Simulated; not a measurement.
**MgBr2: a sublattice displacement scan and further scans**

This session takes MgBr2 and sets out to map the energy as every Br atom is pushed off its site and follow an axial (c/a) deformation at fixed volume.

The COD entry's cell or inner coordinates are ideal or old and differ from later refinements, so a difference from it is no clean test against experiment.

Method: DFT r2SCAN, scalar-relativistic, plane waves, PAW.

**What is known from experiment.**

All values here come from reference works and suit coarse checks rather than fine tests. The solid has a standard molar entropy of 117.2 J/(mol K) [5]. It melts at 984 K with an enthalpy of fusion of 39.3 kJ/mol [4].

The standard enthalpy of formation from the elements is given as −518.6 ± 4.2 kJ/mol [6]; other compilations give about −524 kJ/mol. An older value for the CdI₂-type solid is −123.7 kcal/mol [7], within about 1 kJ/mol of the first. The standard state of bromine is the liquid, so a calculation that starts from free Br₂ molecules gives a more negative result, by roughly 30 kJ/mol.

The lattice energy, taken to gaseous ions and not to neutral atoms, is 2451 kJ/mol from a Born–Fajans–Haber cycle [1].

Two other thermochemical cycles give 571 kcal/mol [2] and, at 0 K, 572 kcal/mol [3], about 60 kJ/mol lower. The first of these is an old value, and newer data give a somewhat higher one; the second, being nearly equal, is open to the same doubt.

The density of 3.72 g/cm³ [8] is also doubtful as a measure of cell volume, since the accepted lattice parameters imply about 3.9 g/cm³.

Sources

[1] a printed reference work, on lattice energies and chemical hardness of ionic crystals
[2] a printed reference work, on lattice energies of ionic metal halides
[3] a printed reference work, on lattice energies and ionic character of metal halides
[4] a printed reference work, on enthalpies of fusion of inorganic substances
[5] a printed reference work, on thermodynamic and physical properties of inorganic compounds
[6] a printed reference work, on thermodynamic data and electrode potentials of magnesium compounds
[7] a printed reference work, on structure and formation heats of inorganic solids
[8] a printed reference work, on physical properties of inorganic compounds

This is context; the session makes no direct comparison.

## (1) The system as given

It takes space group P-3m1 (No. 164, trigonal). The conventional cell has a = 3.810 Å, b = 3.810 Å, c = 6.260 Å, α = 90.00°, β = 90.00°, γ = 120.00°. Around Mg (site symmetry -3m) lie 6 Br at 2.70 Å. Br (site symmetry 3m) is surrounded by 3 Mg at 2.70 Å.

Coordinates:

```cif
data_structure
_symmetry_space_group_name_H-M 'P 1'
_symmetry_Int_Tables_number 1
_cell_length_a 3.8100
_cell_length_b 3.8100
_cell_length_c 6.2600
_cell_angle_alpha 90.000
_cell_angle_beta 90.000
_cell_angle_gamma 120.000
_cell_volume 78.70
loop_
_atom_site_label
_atom_site_type_symbol
_atom_site_fract_x
_atom_site_fract_y
_atom_site_fract_z
_atom_site_occupancy
Mg1 Mg 0.00000 0.00000 0.00000 1
Br1 Br 0.33333 0.66667 0.25000 1
Br2 Br 0.66667 0.33333 0.75000 1
```

Source of the structure: the Crystallography Open Database.

## (2) A first look at the start

Contents of input.yaml:

```yaml
crystal:
  lattice:
    - [3.8100013907, 0.0, 0.0]
    - [-1.9050006953, 3.2995579928, 0.0]
    - [0.0, 0.0, 6.26]
  atoms:
    - { symbol: Mg, position: [0.0, 0.0, 0.0] }
    - { symbol: Br, position: [0.3333333333, 0.6666666667, 0.25] }
    - { symbol: Br, position: [0.6666666667, 0.3333333333, 0.75] }
basis:
  ecutwfc: 500
kpoints:
  mp_grid: { grid: [6, 6, 4] }
hamiltonian:
  xc: r2scan
scf:
  occupations: { method: gaussian, width: 0.1 }
output:
  forces: true
  stress: true
  eigenvalues: true
```

The log of the run, cut to the lines that bear on the results:

```text
Warning: RAYON_NUM_THREADS=1 ignored (pool sized by the plan → 1); use --threads N
[...]
Pseudopotentials: kind: paw
Pseudopotential: Mg, paw, valence charge 10, recommended cutoff 500 eV (meta_gga), Mg.paw
Pseudopotential: Br, paw, valence charge 7, recommended cutoff 500 eV (meta_gga), Br.paw
Functional definition: r2SCAN
[...]
Crystal: 3 atoms, lattice volume = 78.696 Å³
Basis set: ecut = 500 eV, 1973 PW (Γ), exchange–correlation on 120×120×192 points (64 copies of the dense FFT grid, shifted against one another)
Bands: 16, of which v1, the nominal top of the filled ones, is band 12 counted from 1 (11 counted from 0)
Symmetry: 12 space group operations
Space group: P-3m1 (ITA 164), of the structure as read, at distance tolerance 4.3e-5 Å
k-points: 24 of 144
[...]
SCF iter   1: F=—  HF=-7517.196571 eV  |F-HF|=—  |Δ(HF+E_count)|=         —  Δρ=4.68e-3  dr2=2.01e-2  dr2_τ=6.91e-3  ethr=1.77e-3  ⟨swp⟩=6.0  Hψ=2228  notcnv=0
[...]
SCF iter   6: F=-7517.228930 eV  HF=-7517.228930 eV  |F-HF|=5.27e-9  |Δ(HF+E_count)|=   1.67e-7  Δρ=3.62e-6  dr2=9.43e-9  dr2_τ=3.57e-10  ethr=4.17e-10  ⟨swp⟩=7.0  Hψ=2050  notcnv=0
[...]
SCF converged after 6 iterations
Free energy (F): -7517.228930 eV
[...]
E sigma→0 (E₀):  -7517.228930 eV
Fermi energy:    5.048243 eV
[...]
--- Forces (eV/Å), atoms counted from 1 ---
  atom   1  Mg    -0.00000000     0.00000000     0.00000000
  atom   2  Br     0.00000000     0.00000000    -0.43691547
  atom   3  Br     0.00000000    -0.00000000     0.43691547
[...]
--- Stress (GPa, compression-positive) ---
        0.201386      -0.000000      -0.000000
        0.000000       0.201386       0.000000
       -0.000000       0.000000      -1.238427
  P = ⅓ Tr σ = -0.2786 GPa (-2.786 kbar)
--- Band table (eV; the first three rows and the last of 24) ---
  k-point 0: bands = ["-74.7548", "-39.8541", "-39.8541", "-39.8490", "-11.7986", "-11.1276", "-1.0303", "2.0321", "2.0321", "2.4350", "2.4350", "2.4927", "7.6038", "9.2618", "12.2806", "12.2806"]
[...]
```

It took 4.1 s on 1 thread of an Arm CPU, shared host; peak memory 0.5 GiB.

The cell is taken as given, not relaxed at this level.

## (3) The undisturbed cell

input.yaml, as its differences from that of step 2:

```diff
@@ -12,3 +12,3 @@
 kpoints:
-  mp_grid: { grid: [6, 6, 4] }
+  mp_grid: { grid: [9, 9, 4] }
 hamiltonian:
@@ -16,3 +16,3 @@
 scf:
-  occupations: { method: gaussian, width: 0.1 }
+  occupations: { method: gaussian, width: 0.05 }
 output:
```

The log of the run, cut to the lines that bear on the results:

```text
Warning: RAYON_NUM_THREADS=1 ignored (pool sized by the plan → 1); use --threads N
[...]
[... 4 set-up lines as earlier in the session ...]
[...]
Crystal: 3 atoms, lattice volume = 78.696 Å³
Basis set: ecut = 500 eV, 1973 PW (Γ), exchange–correlation on 120×120×192 points (64 copies of the dense FFT grid, shifted against one another)
Bands: 16, of which v1, the nominal top of the filled ones, is band 12 counted from 1 (11 counted from 0)
[... 2 set-up lines as earlier in the session ...]
k-points: 43 of 324
[...]
SCF iter   1: F=—  HF=-7517.196977 eV  |F-HF|=—  |Δ(HF+E_count)|=         —  Δρ=4.67e-3  dr2=2.00e-2  dr2_τ=6.89e-3  ethr=1.77e-3  ⟨swp⟩=6.0  Hψ=4110  notcnv=0
[...]
SCF iter   6: F=-7517.229267 eV  HF=-7517.229267 eV  |F-HF|=5.36e-9  |Δ(HF+E_count)|=   1.67e-7  Δρ=3.67e-6  dr2=9.82e-9  dr2_τ=3.82e-10  ethr=4.17e-10  ⟨swp⟩=6.9  Hψ=3489  notcnv=0
[...]
SCF converged after 6 iterations
Free energy (F): -7517.229267 eV
[...]
E sigma→0 (E₀):  -7517.229267 eV
Fermi energy:    5.048101 eV
[...]
--- Forces (eV/Å), atoms counted from 1 ---
  atom   1  Mg     0.00000000    -0.00000000     0.00000000
  atom   2  Br    -0.00000000     0.00000000    -0.43674622
  atom   3  Br     0.00000000    -0.00000000     0.43674622
[...]
--- Stress (GPa, compression-positive) ---
        0.195692      -0.000000      -0.000000
        0.000000       0.195692       0.000000
       -0.000000       0.000000      -1.236970
  P = ⅓ Tr σ = -0.2819 GPa (-2.819 kbar)
--- Band table (eV; the first three rows and the last of 43) ---
  k-point 0: bands = ["-74.7546", "-39.8539", "-39.8539", "-39.8488", "-11.7988", "-11.1279", "-1.0304", "2.0319", "2.0319", "2.4348", "2.4348", "2.4925", "7.6037", "9.2617", "12.2805", "12.2805"]
[...]
```

It took 6.2 s on 1 thread of an Arm CPU, shared host; peak memory 0.53 GiB.

Reference values: F = -7517.2293 eV; pressure -0.28 GPa; largest force 0.437 eV/Å; gap on the mesh 5.11 eV.

## (4) Next: a sublattice displacement scan

Every Br atom is moved by x along the Cartesian unit vector (0.577, 0.577, 0.577); the cell and all other atoms stay fixed. Forces below are components along that vector, summed over the moved atoms.

## (5) x = -0.100 Å

input.yaml, as its differences from that of step 3:

```diff
@@ -7,4 +7,4 @@
     - { symbol: Mg, position: [0.0, 0.0, 0.0] }
-    - { symbol: Br, position: [0.3333333333, 0.6666666667, 0.25] }
-    - { symbol: Br, position: [0.6666666667, 0.3333333333, 0.75] }
+    - { symbol: Br, position: [0.3094308853, 0.6491688603, 0.2407771522] }
+    - { symbol: Br, position: [0.6427642186, 0.3158355269, 0.7407771522] }
 basis:
```

The log of the run, cut to the lines that bear on the results:

```text
Warning: RAYON_NUM_THREADS=1 ignored (pool sized by the plan → 1); use --threads N
[...]
[... 4 set-up lines as earlier in the session ...]
[...]
Crystal: 3 atoms, lattice volume = 78.696 Å³
Basis set: ecut = 500 eV, 1973 PW (Γ), exchange–correlation on 120×120×192 points (64 copies of the dense FFT grid, shifted against one another)
Bands: 16, of which v1, the nominal top of the filled ones, is band 12 counted from 1 (11 counted from 0)
Symmetry: 1 space group operations
Space group: P1 (ITA 1), of the structure as read, at distance tolerance 4.3e-5 Å
k-points: 163 of 324 (time reversal used)
[...]
SCF iter   1: F=—  HF=-7517.176460 eV  |F-HF|=—  |Δ(HF+E_count)|=         —  Δρ=4.67e-3  dr2=2.00e-2  dr2_τ=6.98e-3  ethr=1.77e-3  ⟨swp⟩=6.1  Hψ=15542  notcnv=0
[...]
SCF iter   6: F=-7517.208695 eV  HF=-7517.208695 eV  |F-HF|=5.68e-9  |Δ(HF+E_count)|=   1.72e-7  Δρ=3.73e-6  dr2=1.03e-8  dr2_τ=3.95e-10  ethr=4.17e-10  ⟨swp⟩=6.9  Hψ=13219  notcnv=0
[...]
SCF converged after 6 iterations
Free energy (F): -7517.208695 eV
[...]
E sigma→0 (E₀):  -7517.208695 eV
Fermi energy:    5.069970 eV
[...]
--- Forces (eV/Å), atoms counted from 1 ---
  atom   1  Mg    -0.15621061    -0.16199589    -0.39676630
  atom   2  Br     0.08276240     0.10021681    -0.21309791
  atom   3  Br     0.07345673     0.06178626     0.60983456
[...]
--- Stress (GPa, compression-positive) ---
        0.251838      -0.058709       0.011356
       -0.058709       0.439709       0.103726
        0.011356       0.103726      -1.139565
  P = ⅓ Tr σ = -0.1493 GPa (-1.493 kbar)
--- Band table (eV; the first three rows and the last of 163) ---
  k-point 0: bands = ["-74.7564", "-39.8564", "-39.8554", "-39.8505", "-11.8460", "-11.0867", "-1.0349", "1.9048", "1.9768", "2.4780", "2.5059", "2.5472", "7.5927", "9.2623", "12.2414", "12.2744"]
[...]
```

Run time: 36 s. Hardware: 1 thread of an Arm CPU, shared host; peak memory 0.65 GiB.

## (6) At x = 0.075 Å

input.yaml, as its differences from that of step 5:

```diff
@@ -7,4 +7,4 @@
     - { symbol: Mg, position: [0.0, 0.0, 0.0] }
-    - { symbol: Br, position: [0.3094308853, 0.6491688603, 0.2407771522] }
-    - { symbol: Br, position: [0.6427642186, 0.3158355269, 0.7407771522] }
+    - { symbol: Br, position: [0.3512601694, 0.6797900215, 0.2569171358] }
+    - { symbol: Br, position: [0.6845935027, 0.3464566881, 0.7569171358] }
 basis:
```

The log of the run, cut to the lines that bear on the results:

```text
Warning: RAYON_NUM_THREADS=1 ignored (pool sized by the plan → 1); use --threads N
[...]
[... 4 set-up lines as earlier in the session ...]
[...]
Crystal: 3 atoms, lattice volume = 78.696 Å³
Basis set: ecut = 500 eV, 1973 PW (Γ), exchange–correlation on 120×120×192 points (64 copies of the dense FFT grid, shifted against one another)
Bands: 16, of which v1, the nominal top of the filled ones, is band 12 counted from 1 (11 counted from 0)
[... 2 set-up lines as earlier in the session ...]
k-points: 163 of 324 (time reversal used)
[...]
SCF iter   1: F=—  HF=-7517.185457 eV  |F-HF|=—  |Δ(HF+E_count)|=         —  Δρ=4.67e-3  dr2=2.00e-2  dr2_τ=6.94e-3  ethr=1.77e-3  ⟨swp⟩=6.1  Hψ=15516  notcnv=0
[...]
SCF iter   6: F=-7517.217712 eV  HF=-7517.217712 eV  |F-HF|=5.47e-9  |Δ(HF+E_count)|=   1.72e-7  Δρ=3.69e-6  dr2=9.98e-9  dr2_τ=3.81e-10  ethr=4.17e-10  ⟨swp⟩=6.8  Hψ=13190  notcnv=0
[...]
SCF converged after 6 iterations
Free energy (F): -7517.217712 eV
[...]
E sigma→0 (E₀):  -7517.217712 eV
Fermi energy:    5.051543 eV
[...]
--- Forces (eV/Å), atoms counted from 1 ---
  atom   1  Mg     0.11782068     0.12025701     0.29662872
  atom   2  Br    -0.05626746    -0.04935413    -0.57083129
  atom   3  Br    -0.06155881    -0.07090890     0.27422434
[...]
--- Stress (GPa, compression-positive) ---
        0.227314      -0.032907       0.006509
       -0.032907       0.332796       0.058257
        0.006509       0.058257      -1.182113
  P = ⅓ Tr σ = -0.2073 GPa (-2.073 kbar)
--- Band table (eV; the first three rows and the last of 163) ---
  k-point 0: bands = ["-74.7556", "-39.8553", "-39.8547", "-39.8498", "-11.8261", "-11.1040", "-1.0330", "1.9539", "1.9992", "2.4647", "2.4950", "2.5056", "7.5975", "9.2620", "12.2581", "12.2771"]
[...]
```

It took 35 s on 1 thread of an Arm CPU, shared host; peak memory 0.65 GiB.

(Part 1 of 2 ends here.)
